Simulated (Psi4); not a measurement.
**CH3F (fluoromethane) at CCSD/def2-TZVPP**

What is the energy change on altering one bond length of CH3F (fluoromethane) at CCSD/def2-TZVPP? 

Program for the calculation: Psi4 1.11.

12 further runs of the same task are left out: 9 that didn't finish, 3 set aside as unsound or not needed.

**What is known from experiment.**

The species is fluoromethane, a symmetric top of C₃ᵥ symmetry, and most of the values are compiled ones from reference works. The compiled geometry has a C–F bond of 1.383 Å, a C–H bond of 1.100 Å and an H–C–H angle of 110.6° [6]; a rounded C–F length of 139 pm is also tabulated [10]. Hard X-ray diffraction on the fluid near and above its critical point gave a C–F distance of 1.416 ± 0.008 Å, independent of density [9]. This distance, called an equilibrium one in the source, comes from a Debye-equation fit with a separate displacement parameter [9]. It exceeds the compiled 1.383 Å by 0.033 Å, about four times its stated uncertainty, and is unusually long for this molecule, so it is a poor reference for the free-molecule geometry. The rotational constant B, perpendicular to the symmetry axis, is 25536.12 MHz [8]. An older microwave value of 0.851204 cm⁻¹ [7] is about 0.07% lower on conversion; the former is preferred because it matches the well-established ground-state constant.

The C–F stretch ν₃ of the isolated monomer lies at 1048.6 cm⁻¹ in the infrared [13]. An older compiled value puts the CH₃ deformation ν₂ at 1468 cm⁻¹ [14], but this figure is closer to the degenerate deformation ν₅, which lies slightly above ν₂, so the assignment is doubtful. The electric dipole moment is given as 6.19 × 10⁻³⁰ C m [1], 1.85 D [2] and 1.858 D [3], which agree to within 0.01 D. The mean static polarisability, from the dielectric constant, is 3.30 × 10⁻⁴⁰ C² m² J⁻¹ [1].

Photoelectron spectroscopy gives an adiabatic ionisation energy of 12.54 eV and a vertical one of 13.05 eV for the 2e orbital [4]; another compilation has 12.47 eV for the first ionisation energy [5]. The vertical value is the one to set beside a calculation at the fixed geometry of the neutral molecule. Core-level binding energies from X-ray photoelectron spectroscopy are 293.6 ± 0.2 eV for C 1s and 692.4 ± 0.2 eV for F 1s [11]. The proton affinity is 598.9 kJ/mol [12], and the C–F bond strength, for dissociation into CH₃ and F, is 460 kJ/mol [10]. Relative to a static calculation, anharmonicity lowers the C–F stretch by roughly 20–30 cm⁻¹, zero-point energy lowers the bond strength by roughly 25 kJ/mol, and the dielectric polarisability includes a positive vibrational part beyond the electronic one.

The compiled ¹H NMR shifts of the methyl protons are 4.26 ppm [18], 4.3 ppm [17] and 4.5 ppm [16], and the geminal ²J(H–H) coupling is −9.6 Hz [15]; these are suited only to coarse comparison.

Sources

[1] a printed reference work, on molecular polarisabilities and hyperpolarisabilities of small molecules
[2] a printed reference work, on gas-phase electric dipole moments of small molecules
[3] a printed reference work, on permittivity and dipole moments of gases
[4] a printed reference work, on ionization energies of small gas-phase molecules
[5] a printed reference work, on gas-phase proton affinities and ionisation energies
[6] a printed reference work, on calculated and experimental geometries of small molecules
[7] a printed reference work, on microwave rotational spectroscopy of symmetric top molecules
[8] a printed reference work, on rotational energy levels of symmetric rotor molecules
[9] "The structure of fluid trifluoromethane and methylfluoride" (2000, arXiv:cond-mat/0006157)
[10] a printed reference work, on naming, properties and preparation of alkyl halides
[11] a printed reference work, on core-level binding energies of small gas molecules
[12] a printed reference work, on gas-phase proton affinities of small molecules
[13] a printed reference work, on infrared predissociation spectroscopy of size-selected molecular clusters
[14] a printed reference work, on photoelectron spectra of fluoromethanes and halogenated ethane
[15] a printed reference work, on geminal proton coupling constants in NMR spectroscopy
[16] a printed reference work, on proton NMR chemical shifts of organic groups
[17] a printed reference work, on proton NMR shifts, units and azeotrope tables
[18] a printed reference work, on proton NMR chemical shifts and substituent effects

This is context; the session makes no direct comparison.

**1. Starting point**

The species is CH3F (5 atoms), meant as a singlet with charge 0. As SMILES, `CF`. Geometry: relaxed at PBE0-D4/def2-TZVP.

Bond lengths: C1–F2 1.376 Å, C1–H3 1.092 Å, C1–H4 1.092 Å, C1–H5 1.092 Å. Angles: F2–C1–H3 109.1°, F2–C1–H4 109.1°, F2–C1–H5 109.1°, H3–C1–H4 109.9°, H3–C1–H5 109.9°, H4–C1–H5 109.9°.

**2. The energy at CCSD/def2-TZVPP**

File job.in:

```
memory 1600 mb

molecule geom {
  0 1
  C     -0.050700     0.032900     0.007800
  F      1.094100    -0.710500    -0.168600
  H     -0.918700    -0.626900    -0.058000
  H     -0.104800     0.796000    -0.772000
  H     -0.019800     0.508500     0.990700
  symmetry c1
}

set puream true
set e_convergence 1e-09
set d_convergence 1e-08
set scf_type pk
set num_frozen_docc 2

result, w = energy('ccsd/def2-TZVPP', return_wfn=True)
print_variables()
```

Command:

```console
$ psi4 -n 1 job.in job.out
```

job.out:

```text
[...]
  Running in c1 symmetry.
[...]
  Nuclear repulsion =   37.451250055602642
[...]
  Multiplicity = 1
[...]
  Nalpha       = 9
  Nbeta        = 9
[...]
    Number of basis functions: 104
[...]
   @RHF iter   1:  -139.06780079262188   -5.90910e-01   2.51184e-03 ADIIS/DIIS
[...]
   @RHF iter  10:  -139.10221796260174   -4.32010e-12   3.02664e-09 DIIS
[...]
    Orbital Energies [Eh]
    ---------------------
    Doubly Occupied:
       1A    -26.274194     2A    -11.304706     3A     -1.587138
       4A     -0.952956     5A     -0.695917     6A     -0.695903
       7A     -0.675648     8A     -0.528588     9A     -0.528563
[...]
  @RHF Final Energy:  -139.10221796260174
   => Energetics <=
    Nuclear Repulsion Energy =             37.4512500556026424
    One-Electron Energy =                -266.6197124229173596
    Two-Electron Energy =                  90.0662444047129611
    Total Energy =                       -139.1022179626017419
[...]
 Multipole Moments:
 ------------------------------------------------------------------------------------
     Multipole            Electronic (a.u.)      Nuclear  (a.u.)        Total (a.u.)
 ------------------------------------------------------------------------------------
 L = 1.  Multiply by 2.5417464519 to convert [e a0] to [Debye]
 Dipole X            :          2.4000561           -3.0609235           -0.6608674
 Dipole Y            :         -1.5587110            1.9878344            0.4291234
 Dipole Z            :         -0.3697993            0.4716312            0.1018319
 Magnitude           :                                                    0.7945202
[...]
      * MP2 total energy                      = -139.534336145911283
[...]
      * CCSD total energy                     = -139.551102469595548
[...]
```

It took 77 s on 1 thread of AMD EPYC, shared host; peak memory 1.4 GiB.

**3. The distorted shape at the same level**

File job.json:

```json
{
  "schema_name": "qcschema_input",
  "schema_version": 1,
  "molecule": {
    "schema_name": "qcschema_molecule",
    "schema_version": 2,
    "symbols": ["C", "F", "H", "H", "H"],
    "geometry": [-0.06514075, -0.37041845, 0.45679594, 2.09821772, -1.77524085, 0.12344825, -1.70542303, -1.61725974, 0.33245196, -0.1980433, 1.504222, -1.45886857, -0.00674821, 0.5283353, 2.31420775],
    "molecular_charge": 0,
    "molecular_multiplicity": 1,
    "fix_symmetry": "c1",
    "fix_com": true,
    "fix_orientation": true
  },
  "driver": "energy",
  "model": {
    "method": "ccsd",
    "basis": "def2-TZVPP"
  },
  "keywords": {
    "reference": "rhf",
    "puream": true,
    "e_convergence": 1e-09,
    "d_convergence": 1e-08,
    "scf_type": "pk",
    "num_frozen_docc": 2
  }
}
```

Command:

```console
$ psi4 --qcschema job.json -n 1 --memory 1600MB
```

stdout:

```text
[...]
  Running in c1 symmetry.
[...]
  Nuclear repulsion =   36.431437632319401
[...]
  Multiplicity = 1
[...]
  Nalpha       = 9
  Nbeta        = 9
[...]
    Number of basis functions: 104
[...]
   @RHF iter   1:  -139.02203130040800   -6.93003e-01   2.50821e-03 ADIIS/DIIS
[...]
   @RHF iter  10:  -139.05863687764889   -1.27613e-11   8.57018e-09 DIIS
[...]
    Orbital Energies [Eh]
    ---------------------
    Doubly Occupied:
       1A    -26.284974     2A    -11.341593     3A     -1.595721
       4A     -0.936097     5A     -0.704744     6A     -0.691165
       7A     -0.668991     8A     -0.536945     9A     -0.476187
[...]
  @RHF Final Energy:  -139.05863687764889
   => Energetics <=
    Nuclear Repulsion Energy =             36.4314376323194011
    One-Electron Energy =                -264.5073149748582182
    Two-Electron Energy =                  89.0172404648899516
    Total Energy =                       -139.0586368776488939
[...]
 Multipole Moments:
 ------------------------------------------------------------------------------------
     Multipole            Electronic (a.u.)      Nuclear  (a.u.)        Total (a.u.)
 ------------------------------------------------------------------------------------
 L = 1.  Multiply by 2.5417464519 to convert [e a0] to [Debye]
 Dipole X            :        -17.2185121           16.5829004           -0.6356116
 Dipole Y            :         18.0994615          -17.7843808            0.3150807
 Dipole Z            :         -4.8359364            5.0396010            0.2036646
 Magnitude           :                                                    0.7380767
[...]
      * MP2 total energy                      = -139.494722151381325
[...]
      * CCSD total energy                     = -139.512920481979762
[...]
```

The result, in JSON:

```text
{
 "driver": "energy",
 "model": {
  "method": "ccsd",
  "basis": "def2-TZVPP"
 },
 "success": true,
 "return_result": -139.51292048197976,
 "properties": {
  "calcinfo_nbasis": 104,
  "calcinfo_nmo": 104,
  "calcinfo_nalpha": 9,
  "calcinfo_nbeta": 9,
  "calcinfo_natom": 5,
  "nuclear_repulsion_energy": 36.4314376323194,
  "return_energy": -139.51292048197976,
  "scf_one_electron_energy": -264.5073149748582,
  "scf_two_electron_energy": 89.01724046488995,
  "scf_dipole_moment": [-0.6356116491892507, 0.31508069967221175, 0.2036645855190784],
  "scf_total_energy": -139.0586368776489,
  "scf_iterations": 10,
  "mp2_same_spin_correlation_energy": -0.10134972577261964,
  "mp2_opposite_spin_correlation_energy": -0.3347355479588969,
  "mp2_singles_energy": -1.4383601673287975e-26,
  "mp2_doubles_energy": -0.4360852737315165,
  "mp2_correlation_energy": -0.4360852737315165,
  "mp2_total_energy": -139.49472215138132,
  "ccsd_same_spin_correlation_energy": -0.09174291377335575,
  "ccsd_opposite_spin_correlation_energy": -0.3625406905566031,
  "ccsd_singles_energy": 0.0,
  "ccsd_doubles_energy": -0.45428360432995885,
  "ccsd_correlation_energy": -0.4542836043299585,
  "ccsd_total_energy": -139.51292048197976,
  "ccsd_iterations": 15
 }
}
```

It took 84 s on 1 thread of AMD EPYC, shared host; peak memory 1.4 GiB.

**4. Results**

At CCSD/def2-TZVPP, 2 core orbitals frozen:

| quantity | value |
| --- | --- |
| first shape: total energy | -139.55110 Eh |
| first shape: HOMO energy (Hartree–Fock orbitals) | -14.38 eV |
| first shape: LUMO energy (Hartree–Fock orbitals) | 4.19 eV |
| first shape: HOMO–LUMO gap (Hartree–Fock orbitals) | 18.57 eV |
| first shape: correlation energy (2 core orbitals frozen) | -448.9 mEh |
| first shape: T1 diagnostic | 0.009 |
| distorted shape: total energy | -139.51292 Eh |
| distorted shape: HOMO energy (Hartree–Fock orbitals) | -12.96 eV |
| distorted shape: LUMO energy (Hartree–Fock orbitals) | 3.68 eV |
| distorted shape: HOMO–LUMO gap (Hartree–Fock orbitals) | 16.63 eV |
| distorted shape: correlation energy (2 core orbitals frozen) | -454.3 mEh |
| distorted shape: T1 diagnostic | 0.011 |
| energy change with the C1–H4 bond stretched from 1.092 to 1.420 Å | 1.039 eV |

**Reading.** With the C1–H4 bond stretched from 1.092 to 1.420 Å the energy rises by 1.04 eV (100 kJ/mol). The first shape isn't relaxed at this level, so the change isn't measured from a minimum.
